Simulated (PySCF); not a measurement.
# CAM-B3LYP/def2-TZVP (core potential) run of NaI (Sodium Iodide)

Aim: the vertical ionisation energy of NaI (Sodium Iodide) at CAM-B3LYP/def2-TZVP (core potential), from 2 runs. Input form: a Python script.

Program for the calculation: PySCF 2.14.0.

4 further runs of the same task are left out: 4 set aside as unsound or not needed.

**Experimental background.**

The values below are for the diatomic molecule in the gas phase and come from reference works; they suit a general comparison better than a fine test.

The equilibrium bond length $R_e$ is $2.711\ \text{Å}$ [7]. The electric dipole moment is $9.236\ \mathrm{D}$ [5], also given as $9.24\ \mathrm{D}$ [4]. The nuclear quadrupole coupling of $^{127}\mathrm{I}$ has a magnitude of $259.87\ \mathrm{MHz}$ [8]; this is an old value, and later measurements differ from it slightly.

The dissociation energy $D_0$, counted from the vibrational ground state, is $3.00\ \mathrm{eV}$ [7]. Another compilation gives the bond energy as $297\ \mathrm{kJ\,mol^{-1}}$ [6], or about $3.1\ \mathrm{eV}$. Spin-orbit coupling in the free iodine atom lowers the dissociation limit by about $0.3\ \mathrm{eV}$, so a calculation without it gives too strong a bond. Zero-point motion matters far less, placing $D_0$ only about $0.02\ \mathrm{eV}$ below the well depth.

The first ionisation energy is listed as $7.64\ \mathrm{eV}$ [3]. An appearance potential of $8.7 \pm 0.3\ \mathrm{eV}$ for the parent ion $\mathrm{NaI^+}$, measured on the vapour [2], is an old result from linear extrapolation and lies about $1\ \mathrm{eV}$ above the photoionisation threshold; the lower value is therefore preferred. The electron affinity of the molecule is $0.865 \pm 0.01\ \mathrm{eV}$ [1].

Sources

[1] a printed reference work, on electron affinities of molecules and radicals
[2] a printed reference work, on appearance potentials of alkali halide vapours
[3] a printed reference work, on ionisation energies of gas-phase atoms and small molecules
[4] a printed reference work, on molecular shape, bond polarity and dipole moments
[5] a printed reference work, on electric dipole moments of small molecules
[6] a printed reference work, on melting points, boiling points and bond dissociation energies
[7] a printed reference work, on ionic bonding in alkali halide molecules
[8] a printed reference work, on nuclear quadrupole coupling in diatomic halides

The runs below aren't set against these values.

## 1. Starting point

The species is NaI (2 atoms), meant as a singlet with charge 0. SMILES: `[Na][I]`. Geometry: relaxed at PBE0-D4/def2-TZVP.

Bond lengths: Na1–I2 2.715 Å.

## 2. A single-point energy at CAM-B3LYP/def2-TZVP (core potential)

File input.py:

```python
from pyscf import gto, dft

molecule = gto.Mole()
molecule.atom = [
    ('Na', (-0.000000, 0.000000, 0.044310)),
    ('I', (0.000000, -0.000000, 2.758810)),
]
molecule.max_memory = 1860
molecule.basis = 'def2-tzvp'
molecule.charge = 0
molecule.verbose = 3
molecule.ecp = {'I': 'def2-svp'}
molecule.build()

mf = dft.RKS(molecule, xc='cam-b3lyp')
mf.grids.level = 5
mf.conv_tol = 1e-10
mf.kernel()
if not mf.converged:
    mf = mf.newton().run(mf.mo_coeff, mf.mo_occ)

e_tot = mf.e_tot
print(f'total energy: {e_tot:.8f} hartree')
```

Started as:

```
OMP_NUM_THREADS=1 python input.py
```

The log of the run:

```text
converged SCF energy = -460.071377457689
total energy: -460.07137746 hartree
```

It took 13 s on 1 thread of Arm Neoverse V1, shared host; peak memory 0.38 GiB.

## 3. The doublet cation, same level

File job.py:

```python
from pyscf import gto, dft

system = gto.M(
    atom='''
Na     0.000000     0.000000     0.044310
I      0.000000     0.000000     2.758810
''',
    charge=1,
    spin=1,
    ecp={'I': 'def2-svp'},
    verbose=4,
    basis='def2-tzvp',
    max_memory=1860,
)

mf = dft.UKS(system, xc='cam-b3lyp')
mf.conv_tol = 1e-10
mf.grids.level = 5
mf.kernel()
if not mf.converged:
    mf = mf.newton().run(mf.mo_coeff, mf.mo_occ)

energy = mf.e_tot
print('E = %.10f Eh' % energy)
```

Started as:

```
OMP_NUM_THREADS=1 python job.py
```

The log of the run:

```text
PySCF version 2.14.0

[INPUT] num. atoms = 2
[INPUT] num. electrons = 35
[INPUT] charge = 1
[INPUT] spin (= nelec alpha-beta = 2S) = 1
[INPUT] symmetry False subgroup None
[INPUT] Mole.unit = angstrom
[INPUT] Symbol           X                Y                Z      unit          X                Y                Z       unit  Magmom
[INPUT]  1 Na     0.000000000000   0.000000000000   0.044310000000 AA    0.000000000000   0.000000000000   0.083733764579 Bohr   0.0
[INPUT]  2 I      0.000000000000   0.000000000000   2.758810000000 AA    0.000000000000   0.000000000000   5.213395329711 Bohr   0.0

nuclear repulsion = 53.6097745452201
number of shells = 28
number of NR pGTOs = 148
number of NR cGTOs = 82
basis = def2-tzvp
ecp = {'I': 'def2-svp'}

******** <class 'pyscf.dft.uks.UKS'> ********
method = UKS
initial guess = minao
damping factor = 0
level_shift factor = 0
DIIS = <class 'pyscf.scf.diis.CDIIS'>
diis_start_cycle = 1
diis_space = 8
diis_damp = 0
SCF conv_tol = 1e-10
SCF conv_tol_grad = None
SCF max_cycles = 50
direct_scf = True
direct_scf_tol = 1e-13
number electrons alpha = 18  beta = 17
XC library pyscf.dft.libxc version 7.0.0
    S. Lehtola, C. Steigemann, M. J.T. Oliveira, and M. A.L. Marques.,  SoftwareX 7, 1–5 (2018)
XC functionals = cam-b3lyp
    T. Yanai, D. P. Tew, and N. C. Handy.,  Chem. Phys. Lett. 393, 51 (2004)
radial grids:
    Treutler-Ahlrichs [JCP 102, 346 (1995); DOI:10.1063/1.469408] (M4) radial grids

becke partition: Becke, JCP 88, 2547 (1988); DOI:10.1063/1.454033
pruning grids: <function nwchem_prune>
grids dens level: 5
symmetrized grids: False
atomic radii adjust function: <function treutler_atomic_radii_adjust>
small_rho_cutoff = 0
Set gradient conv threshold to 1e-05
tot grids = 87424
init E= -417.681344763182
[... the frontier-level lines of each cycle are left out ...]


cycle= 1 E= -458.604259457039  delta_E= -40.9  |g|= 2.06  |ddm|= 13.4
cycle= 2 E= -459.169119264796  delta_E= -0.565  |g|= 1.63  |ddm|= 4.81
cycle= 3 E= -459.768120753155  delta_E= -0.599  |g|= 0.0448  |ddm|= 1.58
cycle= 4 E= -459.768661778619  delta_E= -0.000541  |g|= 0.0365  |ddm|= 0.073
cycle= 5 E= -459.768977394534  delta_E= -0.000316  |g|= 0.00253  |ddm|= 0.019
cycle= 6 E= -459.768983059591  delta_E= -5.67e-06  |g|= 0.000846  |ddm|= 0.00534
cycle= 7 E= -459.768983532559  delta_E= -4.73e-07  |g|= 0.000231  |ddm|= 0.0016
cycle= 8 E= -459.768983559986  delta_E= -2.74e-08  |g|= 4.73e-05  |ddm|= 0.000367
cycle= 9 E= -459.768983562261  delta_E= -2.28e-09  |g|= 9.3e-06  |ddm|= 0.000119
cycle= 10 E= -459.768983562409  delta_E= -1.48e-10  |g|= 2.54e-06  |ddm|= 3.18e-05
cycle= 11 E= -459.768983562423  delta_E= -1.36e-11  |g|= 6.46e-07  |ddm|= 9.48e-06
Extra cycle  E= -459.768983562422  delta_E= 4.55e-13  |g|= 2.84e-07  |ddm|= 2.09e-06
converged SCF energy = -459.768983562422  <S^2> = 0.75267576  2S+1 = 2.002674
E = -459.7689835624 Eh
```

Wall time 17 s (1 thread of Arm Neoverse V1, shared host); peak memory 0.39 GiB.

## 4. Summary of results

At CAM-B3LYP/def2-TZVP (core potential):

```
                                          quantity          value
                         singlet NaI: total energy  -460.07138 Eh
                        singlet NaI: dipole moment         9.00 D
                          singlet NaI: HOMO energy       -7.14 eV
                          singlet NaI: LUMO energy       -1.40 eV
                        singlet NaI: HOMO–LUMO gap        5.74 eV
                      doublet cation: total energy  -459.76898 Eh
doublet cation: HOMO energy (highest over α and β)      -14.22 eV
 doublet cation: LUMO energy (lowest over α and β)       -9.42 eV
                              doublet cation: ⟨S²⟩          0.753
vertical ionisation energy (to the doublet cation)       8.229 eV
```

**Reading.** Removing an electron at fixed nuclei costs 8.23 eV (190 kcal/mol). −ε(HOMO) before ionisation, 7.14 eV, is 1.08 eV below this ionisation energy.
